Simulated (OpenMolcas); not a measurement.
# HF/ANO-RCC-VDZ (DKH3) run of HBr (hydrogen bromide)

Aim: the energy change on altering one bond length of HBr (hydrogen bromide) at HF/ANO-RCC-VDZ (DKH3), from 2 runs. 

Program for the calculation: OpenMolcas 26.06.

**What is known from experiment.**

Compiled equilibrium bond lengths of gaseous HBr are 0.1414 nm from spectroscopy [12] and 1.4145 Å from microwave spectroscopy [14]; a bond length of 1.41 Å is also tabulated [13]. Rotational constants were obtained from infrared line positions of the gas in an absorption cell, with a grating spectrometer that fully separated the lines of the two bromine isotopes [8]. For H⁷⁹Br, B₀ is 8.3516 ± 0.0001 cm⁻¹ and B₁ is 8.1190 ± 0.0001 cm⁻¹; for H⁸¹Br they are 8.3490 ± 0.0002 and 8.1165 ± 0.0002 cm⁻¹ [8]. The derived equilibrium constant of H⁷⁹Br, Bₑ = 8.4678 ± 0.0001 cm⁻¹ [8], is the one that corresponds to a calculated minimum-energy geometry. A compiled B of 8.46 cm⁻¹ [7] lies close to this equilibrium constant and well above B₀. The same infrared study places the fundamental of H⁷⁹Br at 2558.939 ± 0.001 cm⁻¹, and the first overtone at 5027.378 cm⁻¹ for H⁷⁹Br and 5026.636 cm⁻¹ for H⁸¹Br [8]. It also quotes a third overtone of H⁷⁹Br at 9694.495 cm⁻¹ from earlier photographic work [8]. Anharmonic analysis of the band centres gives a harmonic frequency ωₑ of 2649.855 cm⁻¹ for H⁷⁹Br [8]. Anharmonicity thus lowers the fundamental by about 91 cm⁻¹, and a harmonic calculation belongs beside ωₑ. Of the compiled stretching frequencies, 2558 cm⁻¹ for the vapour [18] matches the fundamental and 2650 cm⁻¹ [12] the harmonic value.

The compiled dissociation energies are 87.5 kcal/mol at 298 K [1], 87 kcal/mol [3] and 362 kJ/mol [2], which agree to within about 4 kJ/mol. A static well depth computed without spin-orbit coupling lies higher than the dissociation energy at absolute zero for two reasons: the zero-point energy of the molecule takes away about 16 kJ/mol, and the spin-orbit stabilisation of the free bromine atom about 15 kJ/mol more. At 298 K, thermal enthalpy restores about 4 kJ/mol. The enthalpy of formation of the gas from the elements is compiled as −36.2 kJ/mol [4, 5] and as −8.66 kcal/mol [6], the same value in different units; at 298 K the reference state of bromine is the liquid, so a calculation that starts from gaseous Br₂ must also include its vaporisation. The permanent dipole moment is compiled as 2.74 × 10⁻³⁰ C m [9], 0.82 D [10] and 0.827 D [11], which agree to about one per cent. Mean polarisability volumes are 3.49 Å³ from molar refraction [16], 3.58 × 10⁻²⁴ cm³ in an older compilation [15] and 3.61 × 10⁻²⁴ cm³ [17]; 1 Å³ equals 10⁻²⁴ cm³, so these values span 0.12 Å³. For the deuterated molecule DBr, the magnitude of the ⁷⁹Br nuclear quadrupole coupling is compiled as 533 MHz [19]. Comparison with a computed electric field gradient also requires the quadrupole moment of the ⁷⁹Br nucleus.

Sources

[1] a printed reference work, on bond dissociation energies of gaseous molecules
[2] a printed reference work, on chemical bonds, bond energies and intermolecular forces
[3] a printed reference work, on electronegativity, bond polarity and oxidation numbers
[4] a printed reference work, on thermochemical and physical properties of inorganic compounds
[5] a printed reference work, on standard thermodynamic data of elements and compounds
[6] a printed reference work, on heats and free energies of formation of compounds
[7] a printed reference work, on rotational energy levels and spectroscopy of linear molecules
[8] "Infrared Spectrum of Hydrobromic Aid" (1960, doi:10.6028/jres.064A.039)
[9] a printed reference work, on preparation and properties of halogens and hydrogen halides
[10] a printed reference work, on bond lengths and dipole moments of small molecules
[11] a printed reference work, on permittivity and dipole moments of gases
[12] a printed reference work, on molecular spectroscopy data for small molecules
[13] a printed reference work, on bond energies and bond lengths of simple molecules
[14] a printed reference work, on bond lengths and angles of gas-phase inorganic molecules
[15] a printed reference work, on heats of formation and intermolecular forces of molecules
[16] a printed reference work, on dipole moments and polarizabilities of small molecules
[17] a printed reference work, on molecular dipole moments, polarizabilities and electron affinities
[18] a printed reference work, on XH stretching frequencies of simple hydrides
[19] a printed reference work, on nuclear quadrupole coupling in diatomic halides

This is context; the session makes no direct comparison.

### 1 The molecule

HBr has 2 atoms, charge 0, and is taken as a singlet. As SMILES, `Br`. The shape is that of a GFN2-xTB optimisation.

Bond lengths: Br1–H2 1.401 Å.

### 2 Energy and gradient at HF/ANO-RCC-VDZ (DKH3)

job.input reads:

```
&GATEWAY
COORD
2
angstrom
Br      -0.594900       0.214950      -0.300840
H        0.594900      -0.214950       0.300840
BASIS = ANO-RCC-VDZ
GROUP = NoSym
&SEWARD
RELATIVISTIC = R03O02
EXPERT
&SCF
PRORBITALS = 1 1
&ALASKA
```

Launch:

```console
$ export MOLCAS_MEM=1860
$ pymolcas job.input > job.log
```

The program printed:

```text
--- Start Module: gateway ---
[...]
--- Stop Module: gateway /rc=_RC_ALL_IS_WELL_ ---
[...]
 ###    WARNING:  EXPERT option is ON!                                       ###
 ###############################################################################
               SEWARD will generate:
[...]
      Basis functions           24
[...]
--- Start Module: scf ---
[...]
       Convergence after   8 Iterations
[...]
::    Total SCF energy                              -2605.0888135795
[...]
      Total spin, S                                     0.0000000000
[...]
      Total electronic charge=   36.000000
      Total            charge=   -0.000000
[...]
      Dipole Moment (debye):
      Origin of the operator (angstrom)=   -0.5799    0.2095   -0.2933
                   X=  1.2789E+00               Y= -4.6211E-01               Z=  6.4675E-01           Total=  1.5058E+00
      Quadrupole Moment (debye*angstrom):
[...]
--- Stop Module: scf /rc=_RC_ALL_IS_WELL_ ---
--- Start Module: alaska ---
[...]
 *              Molecular gradients               *
 **************************************************
  Irreducible representation: a
 ------------------------------------------------------------------------------------------
                              X                       Y                       Z
 ------------------------------------------------------------------------------------------
  BR1               1.56585582360860E-02   -5.65776952920460E-03    7.91850842138730E-03
  H2               -1.56585582360842E-02    5.65776952920416E-03   -7.91850842138553E-03
 ------------------------------------------------------------------------------------------
--- Stop Module: alaska /rc=_RC_ALL_IS_WELL_ ---
[...]
```

It took 3.6 s on 1 thread of Intel Xeon Platinum 8488C (Sapphire Rapids), shared host; peak memory 0.41 GiB.

### 3 The distorted shape

job.inp reads:

```
&gateway
coord
2
angstrom
Br      -1.784739       0.644864      -0.902540
H        0.594900      -0.214950       0.300840
basis=ANO-RCC-VDZ
group=NoSym
&seward
relativistic=R03O02
expert
&scf
prorbitals=1 1
&alaska
```

Launch:

```console
$ export MOLCAS_MEM=1860
$ pymolcas job.inp > job.log
```

The program printed:

```text
--- Start Module: gateway ---
[...]
--- Stop Module: gateway /rc=_RC_ALL_IS_WELL_ ---
[...]
 ###    WARNING:  EXPERT option is ON!                                       ###
 ###############################################################################
               SEWARD will generate:
[...]
      Basis functions           24
[...]
--- Start Module: scf ---
[...]
       Convergence after   9 Iterations
[...]
::    Total SCF energy                              -2604.9164291141
[...]
      Total spin, S                                     0.0000000000
[...]
      Total electronic charge=   36.000000
      Total            charge=   -0.000000
[...]
      Dipole Moment (debye):
      Origin of the operator (angstrom)=   -1.7547    0.6340   -0.8874
                   X=  1.8509E+00               Y= -6.6877E-01               Z=  9.3600E-01           Total=  2.1793E+00
      Quadrupole Moment (debye*angstrom):
[...]
--- Stop Module: scf /rc=_RC_ALL_IS_WELL_ ---
--- Start Module: alaska ---
[...]
 *              Molecular gradients               *
 **************************************************
  Irreducible representation: a
 ------------------------------------------------------------------------------------------
                              X                       Y                       Z
 ------------------------------------------------------------------------------------------
  BR1              -4.50600075774901E-02    1.62811356492212E-02   -2.27867806496909E-02
  H2                4.50600075774905E-02   -1.62811356492212E-02    2.27867806496913E-02
 ------------------------------------------------------------------------------------------
--- Stop Module: alaska /rc=_RC_ALL_IS_WELL_ ---
[...]
```

Wall time 3.6 s (1 thread of Intel Xeon Platinum 8488C (Sapphire Rapids), shared host); peak memory 0.41 GiB.

### 4 What came out

Level: HF/ANO-RCC-VDZ (DKH3).

```
                                                          quantity           value
                                         first shape: total energy  -2605.08881 Eh
                                        first shape: dipole moment          1.51 D
                                          first shape: HOMO energy       -11.91 eV
                                          first shape: LUMO energy         1.93 eV
                                        first shape: HOMO–LUMO gap        13.84 eV
                             first shape: largest force on an atom      0.948 eV/Å
                                     distorted shape: total energy  -2604.91643 Eh
                                    distorted shape: dipole moment          2.18 D
                                      distorted shape: HOMO energy       -10.89 eV
                                      distorted shape: LUMO energy        -3.56 eV
                                    distorted shape: HOMO–LUMO gap         7.33 eV
                         distorted shape: largest force on an atom      2.728 eV/Å
energy change with the Br1–H2 bond stretched from 1.401 to 2.802 Å        4.691 eV
```

**Reading.** One bond (distorted shape) is far stretched, which a spin-restricted single reference describes badly; a broken-symmetry solution may lie lower. With the Br1–H2 bond stretched from 1.401 to 2.802 Å the energy rises by 4.69 eV (108 kcal/mol). The first shape isn't relaxed at this level, so the change isn't measured from a minimum. A restricted reference can't describe the breaking bond well at this length. The largest force (first shape) is 0.95 eV/Å: the shape isn't a stationary point for this species at this level.
